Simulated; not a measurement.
# SiC: stress in a strained cell, part 2 of 2

Aim: deform SiC (zz strain of -3 %) and compute stress, forces and field gradients with LAPW, PAW and all-electron datasets made for the crystal.

DFT PBE; a database cell (COD). «Crystal datasets» are all-electron PAW datasets made for this crystal. Earlier steps stand in the parts before.

## (5) All-electron PAW on datasets made for the crystal

Input file input.yaml:

```yaml
crystal:
  lattice:
    - [3.0759982064, 0.0, 0.0]
    - [-1.5379991032, 2.6638925888, 0.0]
    - [0.0, 0.0, 4.89656]
  atoms:
    - { symbol: Si, position: [0.3333333333, 0.6666666667, 0.0] }
    - { symbol: Si, position: [0.6666666667, 0.3333333333, 0.5] }
    - { symbol: C, position: [0.3333333333, 0.6666666667, 0.385] }
    - { symbol: C, position: [0.6666666667, 0.3333333333, 0.885] }
kpoints:
  mp_grid: { grid: [15, 15, 8] }
scf:
  occupations: { method: fermi_dirac, width: 0.08 }
hamiltonian:
  xc: pbe
  pseudopotentials: { kind: all_electron, datasets: crystal }
output:
  forces: true
  stress: true
  eigenvalues: true
  efg: { contact_densities: true }
```

On the command line:

```
$ dft run input.yaml --threads 1 --pin off --max-ram 4096MiB --backend cpu --events-out ev --progress --plain --runs-dir out
```

Standard output:

```text
hamiltonian.pseudopotentials.datasets: crystal makes datasets for this crystal and solves the spheres of its atoms anew in each pass: cutoff 360.0 eV, the density's 1440.0 eV; for an error of 0.50 meV an atom under PBE, 2.0 meV for the cell; an energy difference from a run of another recipe may be off by several times the error for the cell, under r2SCAN by more, where some 0.1 meV an atom stays at smaller errors; C in spheres of 0.942 Å, 4 of its electrons in bands; Si in spheres of 0.915 Å, 4 of its electrons in bands, 8 on its site; only band paths and densities of states list, in semicore columns, the levels of the semicore shells that are solved separately: 2s of Si, 2p of Si
band count auto-derived: 13 (N_el = 16.0; filled up to band 8; 12 by the electrons, moments and atoms)
Engine: dft
Pseudopotentials: kind: all_electron
Pseudopotential: Si, paw, valence charge 12, recommended cutoff 360 eV (normal), Koelling and Harmon's equation, gaussian nucleus
Pseudopotential: C, paw, valence charge 4, recommended cutoff 360 eV (normal), Koelling and Harmon's equation, gaussian nucleus
Functional definition: PBE
  parameter kappa = 0.804
  parameter beta = 0.06672455060314922
  exchange = pbe_x(kappa = kappa, mu = beta*pi^2/3)
  correlation = pbe_c(beta = beta)
Crystal: 4 atoms, lattice volume = 40.123 Å³
Basis set: ecut = 360 eV, 615 PW (Γ), exchange–correlation on 40×40×64 points (8 copies of the dense FFT grid, shifted against one another)
Bands: 13, of which v1, the nominal top of the filled ones, is band 8 counted from 1 (7 counted from 0)
Symmetry: 12 space group operations
Space group: P63mc (ITA 186), of the structure as read, at distance tolerance 3.4e-5 Å
k-points: 135 of 1800 (time reversal used)
Non-local potential: Si, projectors of the file, l = 0: 1, l = 1: 1
Non-local potential: C, projectors of the file, l = 0: 1, l = 1: 1
PAW form: soft (Blöchl's): semilocal exchange-correlation on the pseudo side does not see the compensation charge
PAW one-centre angular grid: Si, 110 points (default); XC on its mesh's 1865 points in the sphere
PAW one-centre angular grid: C, 110 points (default); XC on its mesh's 1949 points in the sphere
Initial density: superposition of atomic densities (neutral atoms: chi_scale 0, normalization atom)
Initial wavefunctions: pseudopotential atomic-orbital guess
Functional: x = pbe(κ = 0.804, μ = 0.2195149727645171), c = pbe(β = 0.06672455060314922)
iter 1 solved again at ethr=7.73e-2 eV; its pass at ethr=1.00e-1 eV (dr2=1.24e1 eV) is discarded
SCF iter   1: F=—  HF=-17862.332259 eV  |F-HF|=—  |Δ(HF+E_count)|=         —  Δρ=1.63e-1  dr2=1.24e1  ethr=7.73e-2  ⟨swp⟩=2.0  Hψ=11018  notcnv=0
preconditioner: auto → none  [insulator: Δε(μ)=4.429 eV  Ē_g=13.629 eV  σ=0.080 eV  W_gap=1.00  n_scr=2 (ndim 8)  ℏωp=23.4 eV  f_vac=0.000  D(μ)=0.00/eV (n_scr^D=0)  ε∞_Penn≈4.0]
iter 2 solved again at ethr=3.40e-3 eV; its pass at ethr=7.73e-2 eV (dr2=5.43e-1 eV) is discarded
SCF iter   2: F=—  HF=-17859.006436 eV  |F-HF|=—  |Δ(HF+E_count)|=    3.33e0  Δρ=4.81e-2  dr2=5.61e-1  ethr=3.40e-3  ⟨swp⟩=3.5  Hψ=8810  notcnv=0  defer=68
SCF iter   3: F=—  HF=-17858.918345 eV  |F-HF|=—  |Δ(HF+E_count)|=   8.81e-2  Δρ=1.73e-2  dr2=6.79e-2  ethr=3.40e-3  ⟨swp⟩=3.1  Hψ=3912  notcnv=0  defer=8
SCF iter   4: F=—  HF=-17858.947596 eV  |F-HF|=—  |Δ(HF+E_count)|=   2.93e-2  Δρ=6.35e-3  dr2=1.14e-2  ethr=4.25e-4  ⟨swp⟩=2.3  Hψ=4544  notcnv=0  defer=32
SCF iter   5: F=—  HF=-17858.951878 eV  |F-HF|=—  |Δ(HF+E_count)|=   4.28e-3  Δρ=1.34e-3  dr2=6.00e-4  ethr=7.13e-5  ⟨swp⟩=3.1  Hψ=3358  notcnv=0  defer=13
SCF iter   6: F=—  HF=-17858.953768 eV  |F-HF|=—  |Δ(HF+E_count)|=   1.89e-3  Δρ=3.30e-4  dr2=1.61e-5  ethr=3.75e-6  ⟨swp⟩=3.1  Hψ=5319  notcnv=0  defer=9
SCF iter   7: F=—  HF=-17858.953784 eV  |F-HF|=—  |Δ(HF+E_count)|=   1.53e-5  Δρ=5.18e-5  dr2=2.38e-7  ethr=1.01e-7  ⟨swp⟩=2.7  Hψ=3041  notcnv=0  defer=3
SCF iter   8: F=-17858.953784 eV  HF=-17858.953784 eV  |F-HF|=6.61e-9  |Δ(HF+E_count)|=   8.49e-7  Δρ=5.39e-6  dr2=1.19e-8  ethr=1.49e-9  ⟨swp⟩=3.0  Hψ=3938  notcnv=0
SCF 1 converged in 8 iterations: F = -17858.953777 eV  dr2 = 1.19e-8
  Residual-converged pass: ⟨swp⟩=3.2  Hψ=3673  notcnv=0  max |occ|·‖R‖ = 6.7e-6 eV (tolerance 6.7e-6 eV)  dr2=1.34e-8  dr2_onsite=4.50e-9  max |Δocc| = 2.9e-11
SCF converged after 8 iterations
Free energy (F): -17858.953777 eV
Harris-Foulkes:  -17858.953777 eV  (|F-HF|=6.61e-9)
Internal energy: -17858.953777 eV  (E = F + TS)
E sigma→0 (E₀):  -17858.953777 eV
Entropy (-TS):   -0.000000 eV (-0.000 meV/atom)
Past the cutoff: the bands carry plane waves up to 1.75 times it, of which those up to 1.5 times it add -0.000273 eV an atom, each by itself; the spheres take 0.000123 eV an atom off the energy for waves past 1.75 times it
By the cutoff:   a pressure is off by up to 0.007 GPa (1.2 times the spheres' own share and the shells' term, over an atom's volume, and 0.004 GPa: a bound that held against runs at twice the plane waves)
Past the cutoffs: a stress includes 0.0047 GPa for waves and charges beyond them, in addition to the slope of what the spheres take
In the spheres:  the bands' charges fall short by 2.1e-7 e at most (sound up to 1e-3), those of shells solved beside the bands by 9.1e-8 e (sound up to 5e-4)
Fermi energy:    12.715293 eV
--- Per-component energies (eV) ---
  The terms above E_closure are by the made datasets' own strengths, without shells solved beside the bands.
--- Forces (eV/Å), atoms counted from 1 ---
  atom   1  Si     0.00000000    -0.00000000     0.47368475
  atom   2  Si    -0.00000000     0.00000000     0.47368475
  atom   3  C     -0.00000000    -0.00000000    -0.47368486
  atom   4  C      0.00000000     0.00000000    -0.47368486
  max |Σ_I F_I| component: 2.24e-7 eV/Å
--- Stress (GPa, compression-positive) ---
        6.784058      -0.000000      -0.000000
        0.000000       6.784058       0.000000
       -0.000000       0.000000      17.975518
  P = ⅓ Tr σ = 10.5145 GPa (105.145 kbar)
  It holds what live shells' own plane waves past their cutoff add
--- PAW observables at the nuclei: V_zz in 10²¹ V/m², potentials from the cell's mean, atoms counted from 1 ---
  atom   1  Si V_zz =    +0.731432   η = 0.0000   by run symmetry: allowed
            electrostatic potential = -1362.494626 V   contact ρ = 12815.911781 e/Å³
  atom   2  Si V_zz =    +0.731432   η = 0.0000   by run symmetry: allowed
            electrostatic potential = -1362.494626 V   contact ρ = 12815.911781 e/Å³
  atom   3  C  V_zz =    -0.174330   η = 0.0000   by run symmetry: allowed
            electrostatic potential = -419.311912 V   contact ρ = 867.004003 e/Å³
  atom   4  C  V_zz =    -0.174330   η = 0.0000   by run symmetry: allowed
            electrostatic potential = -419.311912 V   contact ρ = 867.004003 e/Å³
--- Band table (eV; the first three rows and the last of 135) ---
  k-point 0: bands = ["-4.4748", "-0.5899", "2.6618", "9.7432", "9.7432", "11.2019", "11.2019", "11.6140", "15.8881", "17.9216", "17.9216"]
  k-point 1: bands = ["-4.3929", "-0.9676", "3.1688", "9.7906", "9.7906", "11.1368", "11.1368", "11.1939", "15.9668", "17.9381", "17.9381"]
  k-point 2: bands = ["-4.1483", "-1.7248", "4.3089", "9.9285", "9.9285", "10.1281", "10.9561", "10.9561", "16.2016", "18.0234", "18.0234"]
  k-point 134: bands = ["0.4208", "0.4208", "3.3956", "3.3956", "5.5288", "5.5288", "9.8679", "9.8679", "16.7325", "16.7325", "17.7633"]
```

It took 20 s on 1 thread of Intel Xeon Platinum 8488C (Sapphire Rapids), shared host; peak memory 0.77 GiB.

This run gives: pressure 10.51 GPa; gap on the k mesh 2.23 eV; largest force 0.474 eV/Å; Vzz Si1 0.73 (η = 0.00), C3 -0.17 (η = 0.00) (10²¹ V/m²).

## (6) Side by side

Stress (GPa, compression positive):

| method | xx | yy | zz | yz | xz | xy |
| --- | --- | --- | --- | --- | --- | --- |
| LAPW | 6.79 | 6.79 | 17.98 | 0.00 | 0.00 | 0.00 |
| PAW | 6.79 | 6.79 | 17.96 | 0.00 | 0.00 | 0.00 |
| crystal datasets | 6.78 | 6.78 | 17.98 | 0.00 | 0.00 | 0.00 |

Forces (eV/Å):

| atom | LAPW x | LAPW y | LAPW z | PAW x | PAW y | PAW z | crystal datasets x | crystal datasets y | crystal datasets z |
| --- | --- | --- | --- | --- | --- | --- | --- | --- | --- |
| Si1 | 0.000 | 0.000 | 0.474 | 0.000 | 0.000 | 0.473 | 0.000 | 0.000 | 0.474 |
| Si2 | 0.000 | 0.000 | 0.474 | 0.000 | 0.000 | 0.473 | 0.000 | 0.000 | 0.474 |
| C3 | 0.000 | 0.000 | -0.474 | 0.000 | 0.000 | -0.473 | 0.000 | 0.000 | -0.474 |
| C4 | 0.000 | 0.000 | -0.474 | 0.000 | 0.000 | -0.473 | 0.000 | 0.000 | -0.474 |

| method | pressure (GPa) | gap on the k mesh (eV) | largest force (eV/Å) | Vzz Si1 (10²¹ V/m²) | Vzz C3 (10²¹ V/m²) | SCF cycles, all passes |
| --- | --- | --- | --- | --- | --- | --- |
| LAPW | 10.52 | 2.23 | 0.474 | – | – | 7 |
| PAW | 10.51 | 2.23 | 0.473 | 0.75 | -0.19 | 6 |
| crystal datasets | 10.51 | 2.23 | 0.474 | 0.73 | -0.17 | 8 |

## (7) What came out

This closing draws on all 2 parts.

| quantity | value |
| --- | --- |
| pressure | LAPW 10.52, PAW 10.51, crystal datasets 10.51 GPa |
| largest shear or deviatoric stress (LAPW) | 7.46 GPa |

The largest part of the stress beyond the pressure is 7.46 GPa in size, in the zz component; the atoms are carried along and not relaxed. No run of the undeformed cell stands beside it, so the pressure holds what the given cell had before the change. PAW: stress within 0.02 GPa of LAPW, forces within 1 meV/Å. Crystal datasets: stress within 0.01 GPa of LAPW, forces within 1 meV/Å.
